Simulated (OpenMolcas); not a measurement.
# HF/ANO-RCC-VDZ (DKH4) run of HBr (hydrogen bromide)

What is the energy change on altering one bond length of HBr (hydrogen bromide) at HF/ANO-RCC-VDZ (DKH4)? 

Program for the calculation: OpenMolcas 26.06.

**What is known from experiment.**

Compiled equilibrium bond lengths of gaseous HBr are 0.1414 nm from spectroscopy [12] and 1.4145 Å from microwave spectroscopy [14]; a bond length of 1.41 Å is also tabulated [13]. Rotational constants were obtained from infrared line positions of the gas in an absorption cell, with a grating spectrometer that fully separated the lines of the two bromine isotopes [8]. For H⁷⁹Br, B₀ is 8.3516 ± 0.0001 cm⁻¹ and B₁ is 8.1190 ± 0.0001 cm⁻¹; for H⁸¹Br they are 8.3490 ± 0.0002 and 8.1165 ± 0.0002 cm⁻¹ [8]. The derived equilibrium constant of H⁷⁹Br, Bₑ = 8.4678 ± 0.0001 cm⁻¹ [8], is the one that corresponds to a calculated minimum-energy geometry. A compiled B of 8.46 cm⁻¹ [7] lies close to this equilibrium constant and well above B₀. The same infrared study places the fundamental of H⁷⁹Br at 2558.939 ± 0.001 cm⁻¹, and the first overtone at 5027.378 cm⁻¹ for H⁷⁹Br and 5026.636 cm⁻¹ for H⁸¹Br [8]. It also quotes a third overtone of H⁷⁹Br at 9694.495 cm⁻¹ from earlier photographic work [8]. Anharmonic analysis of the band centres gives a harmonic frequency ωₑ of 2649.855 cm⁻¹ for H⁷⁹Br [8]. Anharmonicity thus lowers the fundamental by about 91 cm⁻¹, and a harmonic calculation belongs beside ωₑ. Of the compiled stretching frequencies, 2558 cm⁻¹ for the vapour [18] matches the fundamental and 2650 cm⁻¹ [12] the harmonic value.

The compiled dissociation energies are 87.5 kcal/mol at 298 K [1], 87 kcal/mol [3] and 362 kJ/mol [2], which agree to within about 4 kJ/mol. A static well depth computed without spin-orbit coupling lies higher than the dissociation energy at absolute zero for two reasons: the zero-point energy of the molecule takes away about 16 kJ/mol, and the spin-orbit stabilisation of the free bromine atom about 15 kJ/mol more. At 298 K, thermal enthalpy restores about 4 kJ/mol. The enthalpy of formation of the gas from the elements is compiled as −36.2 kJ/mol [4, 5] and as −8.66 kcal/mol [6], the same value in different units; at 298 K the reference state of bromine is the liquid, so a calculation that starts from gaseous Br₂ must also include its vaporisation. The permanent dipole moment is compiled as 2.74 × 10⁻³⁰ C m [9], 0.82 D [10] and 0.827 D [11], which agree to about one per cent. Mean polarisability volumes are 3.49 Å³ from molar refraction [16], 3.58 × 10⁻²⁴ cm³ in an older compilation [15] and 3.61 × 10⁻²⁴ cm³ [17]; 1 Å³ equals 10⁻²⁴ cm³, so these values span 0.12 Å³. For the deuterated molecule DBr, the magnitude of the ⁷⁹Br nuclear quadrupole coupling is compiled as 533 MHz [19]. Comparison with a computed electric field gradient also requires the quadrupole moment of the ⁷⁹Br nucleus.

Sources

[1] a printed reference work, on bond dissociation energies of gaseous molecules
[2] a printed reference work, on chemical bonds, bond energies and intermolecular forces
[3] a printed reference work, on electronegativity, bond polarity and oxidation numbers
[4] a printed reference work, on thermochemical and physical properties of inorganic compounds
[5] a printed reference work, on standard thermodynamic data of elements and compounds
[6] a printed reference work, on heats and free energies of formation of compounds
[7] a printed reference work, on rotational energy levels and spectroscopy of linear molecules
[8] "Infrared Spectrum of Hydrobromic Aid" (1960, doi:10.6028/jres.064A.039)
[9] a printed reference work, on preparation and properties of halogens and hydrogen halides
[10] a printed reference work, on bond lengths and dipole moments of small molecules
[11] a printed reference work, on permittivity and dipole moments of gases
[12] a printed reference work, on molecular spectroscopy data for small molecules
[13] a printed reference work, on bond energies and bond lengths of simple molecules
[14] a printed reference work, on bond lengths and angles of gas-phase inorganic molecules
[15] a printed reference work, on heats of formation and intermolecular forces of molecules
[16] a printed reference work, on dipole moments and polarizabilities of small molecules
[17] a printed reference work, on molecular dipole moments, polarizabilities and electron affinities
[18] a printed reference work, on XH stretching frequencies of simple hydrides
[19] a printed reference work, on nuclear quadrupole coupling in diatomic halides

This is context; the session makes no direct comparison.

**1. The molecule**

HBr: 2 atoms, total charge 0, spin state singlet. SMILES: `Br`. Geometry: relaxed at GFN2-xTB.

Bond lengths: Br1–H2 1.401 Å.

**2. Energy and gradient at HF/ANO-RCC-VDZ (DKH4)**

The input, job.inp:

```
&GATEWAY
 Coord
 2
 angstrom
 Br      -0.594900       0.214950      -0.300840
 H        0.594900      -0.214950       0.300840
 Basis = ANO-RCC-VDZ
 Group = NoSym

&SEWARD
 Relativistic = R04O02
 Expert

&SCF
 PrOrbitals = 1 1

&ALASKA
```

On the command line:

```sh
$ export MOLCAS_MEM=1860
$ pymolcas job.inp > job.log
```

The log of the run:

```text
--- Start Module: gateway ---
[...]
--- Stop Module: gateway /rc=_RC_ALL_IS_WELL_ ---
[...]
 ###    WARNING:  EXPERT option is ON!                                       ###
 ###############################################################################
               SEWARD will generate:
[...]
      Basis functions           24
[...]
--- Start Module: scf ---
[...]
       Convergence after   8 Iterations
[...]
::    Total SCF energy                              -2605.0753783094
[...]
      Total spin, S                                     0.0000000000
[...]
      Total electronic charge=   36.000000
      Total            charge=   -0.000000
[...]
      Dipole Moment (debye):
      Origin of the operator (angstrom)=   -0.5799    0.2095   -0.2933
                   X=  1.2790E+00               Y= -4.6211E-01               Z=  6.4677E-01           Total=  1.5058E+00
      Quadrupole Moment (debye*angstrom):
[...]
--- Stop Module: scf /rc=_RC_ALL_IS_WELL_ ---
--- Start Module: alaska ---
[...]
 *              Molecular gradients               *
 **************************************************
  Irreducible representation: a
 ------------------------------------------------------------------------------------------
                              X                       Y                       Z
 ------------------------------------------------------------------------------------------
  BR1               1.56582467497426E-02   -5.65765698257259E-03    7.91835090321058E-03
  H2               -1.56582467497408E-02    5.65765698257259E-03   -7.91835090320969E-03
 ------------------------------------------------------------------------------------------
--- Stop Module: alaska /rc=_RC_ALL_IS_WELL_ ---
[...]
```

Wall time 3.6 s (1 thread of Intel Xeon Platinum 8488C (Sapphire Rapids), shared host); peak memory 0.41 GiB.

**3. The distorted shape at the same level**

The input, job.inp:

```
* BrH Hartree-Fock
>>> EXPORT MOLCAS_PRINT=2
&GATEWAY
COORD
2
angstrom
Br      -1.784739       0.644864      -0.902540
H        0.594900      -0.214950       0.300840
BASIS=ANO-RCC-VDZ
GROUP=NoSym
&SEWARD
RELATIVISTIC=R04O02
EXPERT
&SCF
PRORBITALS=1 1
&ALASKA
```

On the command line:

```sh
$ export MOLCAS_MEM=1860
$ pymolcas job.inp > job.log
```

The log of the run:

```text
--- Start Module: gateway ---
[...]
--- Stop Module: gateway /rc=_RC_ALL_IS_WELL_ ---
[...]
 ###    WARNING:  EXPERT option is ON!                                       ###
 ###############################################################################
               SEWARD will generate:
[...]
      Basis functions           24
[...]
--- Start Module: scf ---
[...]
       Convergence after   9 Iterations
[...]
::    Total SCF energy                              -2604.9029934131
[...]
      Total spin, S                                     0.0000000000
[...]
      Total electronic charge=   36.000000
      Total            charge=   -0.000000
[...]
      Dipole Moment (debye):
      Origin of the operator (angstrom)=   -1.7547    0.6340   -0.8874
                   X=  1.8510E+00               Y= -6.6879E-01               Z=  9.3603E-01           Total=  2.1793E+00
      Quadrupole Moment (debye*angstrom):
[...]
--- Stop Module: scf /rc=_RC_ALL_IS_WELL_ ---
--- Start Module: alaska ---
[...]
 *              Molecular gradients               *
 **************************************************
  Irreducible representation: a
 ------------------------------------------------------------------------------------------
                              X                       Y                       Z
 ------------------------------------------------------------------------------------------
  BR1              -4.50600277893547E-02    1.62811429521962E-02   -2.27867908708044E-02
  H2                4.50600277893543E-02   -1.62811429521960E-02    2.27867908708039E-02
 ------------------------------------------------------------------------------------------
--- Stop Module: alaska /rc=_RC_ALL_IS_WELL_ ---
[...]
```

Wall time 3.9 s (1 thread of Intel Xeon Platinum 8488C (Sapphire Rapids), shared host); peak memory 0.41 GiB.

**4. Results**

Level: HF/ANO-RCC-VDZ (DKH4).

| quantity | value |
| --- | --- |
| first shape: total energy | -2605.07538 Eh |
| first shape: dipole moment | 1.51 D |
| first shape: HOMO energy | -11.91 eV |
| first shape: LUMO energy | 1.93 eV |
| first shape: HOMO–LUMO gap | 13.84 eV |
| first shape: largest force on an atom | 0.948 eV/Å |
| distorted shape: total energy | -2604.90299 Eh |
| distorted shape: dipole moment | 2.18 D |
| distorted shape: HOMO energy | -10.89 eV |
| distorted shape: LUMO energy | -3.56 eV |
| distorted shape: HOMO–LUMO gap | 7.33 eV |
| distorted shape: largest force on an atom | 2.728 eV/Å |
| energy change with the Br1–H2 bond stretched from 1.401 to 2.802 Å | 4.691 eV |

In words: One bond (distorted shape) is far stretched, which a spin-restricted single reference describes badly; a broken-symmetry solution may lie lower. With the Br1–H2 bond stretched from 1.401 to 2.802 Å the energy rises by 4.69 eV (108 kcal/mol). The first shape isn't relaxed at this level, so the change isn't measured from a minimum. A restricted reference can't describe the breaking bond well at this length. The largest force (first shape) is 0.95 eV/Å: the shape isn't a stationary point for this species at this level.
